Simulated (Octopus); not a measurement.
**SF2 (sulfur difluoride), step by step**

Wanted: a series of 12 runs (PBE) of F2S. The setting varied is the density conv, stencil order. 

The results are computed with Octopus 16.4.

6 further runs of the same task are left out: 6 set aside as unsound or not needed.

**Experimental background.**

Sulfur difluoride (SF$_2$), free molecule

Sulfur difluoride is a bent triatomic molecule with a singlet ground state, $\tilde{X}\,^1A_1$ [5]. The data below refer to the gas, except for one set of vibrational frequencies measured in a matrix.

Microwave spectroscopy gives an S–F bond length of $1.5921$ Å and an F–S–F angle of $98.20^\circ$, as compiled in a reference work [2]. A second compilation lists $158.8$ pm and $98^\circ$ [1]. The two lengths differ by about $0.4$ pm, while the angles agree to the nearest degree.

The electric dipole moment is tabulated as $3.50 \times 10^{-30}$ C m [3] and as $1.05$ D [4], which are the same value to the precision quoted.

For the vibrational fundamentals of the ground state, a compilation of gas-phase spectroscopy gives $840$ cm$^{-1}$ for the symmetric stretch $\nu_1$, $357$ cm$^{-1}$ for the bend $\nu_2$ and $809$ cm$^{-1}$ for the antisymmetric stretch $\nu_3$ [7]. Later high-resolution work on the gas places $\nu_3$ a few wavenumbers higher. Compiled values for the matrix-isolated molecule are $825.4$, $357.5$ and $799.2$ cm$^{-1}$ in the same order [6]. The matrix values of the two stretches are thus lower by about $15$ and $10$ cm$^{-1}$, whereas the bend is almost unchanged. Anharmonicity puts the observed stretching fundamentals below the corresponding harmonic frequencies, by roughly $10$ cm$^{-1}$.

Three $5p$ Rydberg states have been observed by mass-selective (3+1) resonance-enhanced multiphoton ionization of $^{32}$SF$_2$, made by a pulsed discharge through SF$_6$ and argon in a molecular beam [5]. Their 0–0 band origins, given as three-photon energies above the vibrationless level of the ground state, are $71837$ cm$^{-1}$ for $\tilde{K}(5p_1)$, $72134$ cm$^{-1}$ for $\tilde{L}(5p_2)$ and $72336$ cm$^{-1}$ for $\tilde{M}(5p_3)$ [5]. These are energies between vibrational levels, and neither vertical excitation energies nor maxima of one-photon absorption. The symmetric S–F stretch, read from the band intervals of each progression, is $915$ cm$^{-1}$ in $\tilde{K}$, $912$ cm$^{-1}$ in $\tilde{L}$ and $926$ cm$^{-1}$ in $\tilde{M}$ [5]. These three frequencies describe the excited states and are to be compared with calculations on those states, not on the ground state.

Sources

[1] a printed reference work, on bonding and geometry of period 3 fluorides
[2] a printed reference work, on gas-phase molecular structures of inorganic molecules
[3] a printed reference work, on dipole and quadrupole moments of gas molecules
[4] a printed reference work, on electric dipole moments of small molecules
[5] "Observation of the 5p Rydberg states of sulfur difluoride radical by resonance-enhanced multiphoton ionization spectroscopy" (2008, arXiv:0808.1200)
[6] a printed reference work, on vibrational frequencies of triatomic metal halide molecules
[7] a printed reference work, on vibrational frequencies of triatomic metal halides

The runs below aren't set against these values.

### Step 1. The molecule

SF2: 3 atoms, total charge 0, spin state singlet. SMILES: `FSF`. The coordinates come from a PBE0-D4/def2-TZVP relaxation.

Bond lengths: F1–S2 1.590 Å, S2–F3 1.590 Å. Angles: F1–S2–F3 98.6°.

### Step 2. Energy and gradient at PBE (scalar, in the pseudopotentials, hscv_pbe potentials, box margin 4 angstrom, extra states 0, grid spacing 0.14 angstrom, mix field default) (run 1)

Input file geometry.xyz:

```xyz
3

F      0.440143     1.116447     0.365400
S     -0.601987     0.126527    -0.315250
F      0.161843    -1.242973    -0.050150
```

Launch:

```bash
$ OMP_NUM_THREADS=1 octopus > gs.log
```

The program printed:

```text
Version                : 16.4
[... 27 lines left out ...]
** Warning:
[... 118 lines left out ...]
Converged eigenvectors: 0
#  State  Eigenvalue [eV]  Occupation    Error
[... 9 lines left out ...]
Converged eigenvectors: 0
#  State  Eigenvalue [eV]  Occupation    Error
[... 49 lines left out ...]
Converged eigenvectors: 0
#  State  Eigenvalue [eV]  Occupation    Error
[... 9 lines left out ...]
Converged eigenvectors: 0
#  State  Eigenvalue [eV]  Occupation    Error
[... 6 lines left out ...]
Info: SCF converged in   17 iterations
[... 1 line left out ...]
**   Some of the states are not fully converged!
[... 1 line left out ...]
Octopus emitted 4 warnings.
```

Wall time 40 s (1 thread of Intel Xeon Platinum 8488C (Sapphire Rapids), shared host); peak memory 0.14 GiB.

### Step 3. Energy and forces at PBE (scalar, in the pseudopotentials, hscv_pbe potentials, box margin 4 angstrom, extra states 0, grid spacing 0.14 angstrom, mix field default) (run 2)

geometry.xyz is that of step 2.

Launch:

```bash
$ OMP_NUM_THREADS=1 octopus > gs.log
```

The program printed:

```text
Version                : 16.4
[... 27 lines left out ...]
** Warning:
[... 118 lines left out ...]
Converged eigenvectors: 0
#  State  Eigenvalue [eV]  Occupation    Error
[... 9 lines left out ...]
Converged eigenvectors: 0
#  State  Eigenvalue [eV]  Occupation    Error
[... 58 lines left out ...]
Converged eigenvectors: 0
#  State  Eigenvalue [eV]  Occupation    Error
[... 9 lines left out ...]
Converged eigenvectors: 1
#  State  Eigenvalue [eV]  Occupation    Error
[... 6 lines left out ...]
Info: SCF converged in   20 iterations
[... 1 line left out ...]
**   Some of the states are not fully converged!
[... 1 line left out ...]
Octopus emitted 4 warnings.
```

Wall time 42 s (1 thread of Intel Xeon Platinum 8488C (Sapphire Rapids), shared host); peak memory 0.14 GiB.

Runs 3 to 11 aren't shown in full; the table further down has their settings and results.

### Step 4. The distorted shape: energy and forces at PBE (scalar, in the pseudopotentials, sg15 potentials, box margin 4.5 angstrom, extra states 0, grid spacing 0.15 angstrom, mix field default) (run 12)

Launch:

```bash
$ OMP_NUM_THREADS=1 octopus > gs.log
```

The program printed:

```text
Version                : 16.4
[... 125 lines left out ...]
Converged eigenvectors: 0
#  State  Eigenvalue [eV]  Occupation    Error
[... 9 lines left out ...]
Converged eigenvectors: 0
#  State  Eigenvalue [eV]  Occupation    Error
[... 70 lines left out ...]
Converged eigenvectors: 0
#  State  Eigenvalue [eV]  Occupation    Error
[... 9 lines left out ...]
Converged eigenvectors: 0
#  State  Eigenvalue [eV]  Occupation    Error
[... 6 lines left out ...]
Info: SCF converged in   24 iterations
[... 1 line left out ...]
**   Some of the states are not fully converged!
[... 1 line left out ...]
Octopus emitted 2 warnings.
```

Run time: 82 s. Hardware: 1 thread of Intel Xeon Platinum 8488C (Sapphire Rapids), shared host; peak memory 0.18 GiB.

### Step 5. All runs side by side

| run | level | density conv | stencil order | partner | energy (Eh) | dipole moment (D) | HOMO energy (eV) | wall time |
| --- | --- | --- | --- | --- | --- | --- | --- | --- |
| 1 | PBE (scalar, in the pseudopotentials, hscv_pbe potentials, box margin 4 angstrom, extra states 0, grid spacing 0.14 angstrom, mix field default) | 0.0001 | 4 | base | -58.966251 | 1.03 | -5.75 | 40 s |
| 2 | PBE (scalar, in the pseudopotentials, hscv_pbe potentials, box margin 4 angstrom, extra states 0, grid spacing 0.14 angstrom, mix field default) | 1e-05 | 4 | base | -58.966251 | 1.03 | -5.75 | 42 s |
| 3 | PBE (scalar, in the pseudopotentials, hscv_pbe potentials, box margin 4 angstrom, extra states 0, grid spacing 0.14002 angstrom, mix field default) | 1e-06 | 4 | base | -58.966302 | 1.03 | -5.75 | 42 s |
| 4 | PBE (scalar, in the pseudopotentials, hscv_pbe potentials, box margin 4 angstrom, extra states 0, grid spacing 0.14 angstrom, mix field default) | 1e-08 | 4 | base | -58.966251 | 1.03 | -5.75 | 46 s |
| 5 | PBE (scalar, in the pseudopotentials, sg15 potentials, box margin 4.5 angstrom, extra states 0, grid spacing 0.15 angstrom, mix field default) | 1e-06 | 3 | base | -57.973694 | 0.88 | -5.77 | 37 s |
| 6 | PBE (scalar, in the pseudopotentials, sg15 potentials, box margin 4.50002 angstrom, extra states 0, grid spacing 0.150022 angstrom, mix field default) | 1e-06 | 3 | F1–S2 1.75 Å | -57.968323 | 1.45 | -6.19 | 60 s |
| 7 | PBE (scalar, in the pseudopotentials, sg15 potentials, box margin 4.5 angstrom, extra states 0, grid spacing 0.15 angstrom, mix field default) | 1e-06 | 4 | base | -57.948812 | 0.87 | -5.77 | 51 s |
| 8 | PBE (scalar, in the pseudopotentials, sg15 potentials, box margin 4.5 angstrom, extra states 0, grid spacing 0.15 angstrom, mix field default) | 1e-06 | 4 | F1–S2 1.75 Å | -57.943491 | 1.45 | -6.19 | 91 s |
| 9 | PBE (scalar, in the pseudopotentials, sg15 potentials, box margin 4.50002 angstrom, extra states 0, grid spacing 0.150022 angstrom, mix field default) | 1e-06 | 6 | base | -57.940425 | 0.87 | -5.77 | 87 s |
| 10 | PBE (scalar, in the pseudopotentials, sg15 potentials, box margin 4.5 angstrom, extra states 0, grid spacing 0.15 angstrom, mix field default) | 1e-06 | 6 | F1–S2 1.75 Å | -57.935139 | 1.45 | -6.19 | 87 s |
| 11 | PBE (scalar, in the pseudopotentials, sg15 potentials, box margin 4.5 angstrom, extra states 0, grid spacing 0.15 angstrom, mix field default) | 1e-06 | 8 | base | -57.939353 | 0.87 | -5.77 | 85 s |
| 12 | PBE (scalar, in the pseudopotentials, sg15 potentials, box margin 4.5 angstrom, extra states 0, grid spacing 0.15 angstrom, mix field default) | 1e-06 | 8 | F1–S2 1.75 Å | -57.934100 | 1.45 | -6.19 | 82 s |

Convergence of the total energy of singlet SF2 with the stencil order, against the last point:

| stencil order | from the last (mEh) | wall time |
| --- | --- | --- |
| 3 | -34.341 | 37 s |
| 4 | -9.459 | 51 s |
| 6 | -1.072 | 87 s |
| 8 | +0.000 | 85 s |

Convergence of the dipole moment of singlet SF2 with the stencil order, against the last point:

| stencil order | from the last (D) | wall time |
| --- | --- | --- |
| 3 | +0.0092 | 37 s |
| 4 | +0.0022 | 51 s |
| 6 | +0.0001 | 87 s |
| 8 | +0.0000 | 85 s |

### Step 6. Summary of results

| quantity | value |
| --- | --- |
| distorted shape, run 12: total energy | -57.93410 Eh |
| distorted shape, run 12: dipole moment | 1.45 D |
| distorted shape, run 12: HOMO energy | -6.19 eV |
| distorted shape, run 12: largest force on an atom | 2.495 eV/Å |
| energy change with the F1–S2 bond stretched from 1.590 to 1.749 Å (run 7, stencil order 4) | 0.145 eV |
| energy change with the F1–S2 bond stretched from 1.590 to 1.749 Å (run 11, stencil order 8) | 0.143 eV |

**Reading.** For the total energy of singlet SF2 to stay within 10 mEh of the last point, 4 is the first point of the series from which all later ones do (51 s against 85 s). For the total energy of singlet SF2 to stay within 2 mEh of the last point, 6 is the first point of the series from which all later ones do (87 s against 85 s). For the dipole moment of singlet SF2 to stay within 0.005 D of the last point, 4 is the first point of the series from which all later ones do (51 s against 85 s). All runs together took 12 min, the longest 91 s.
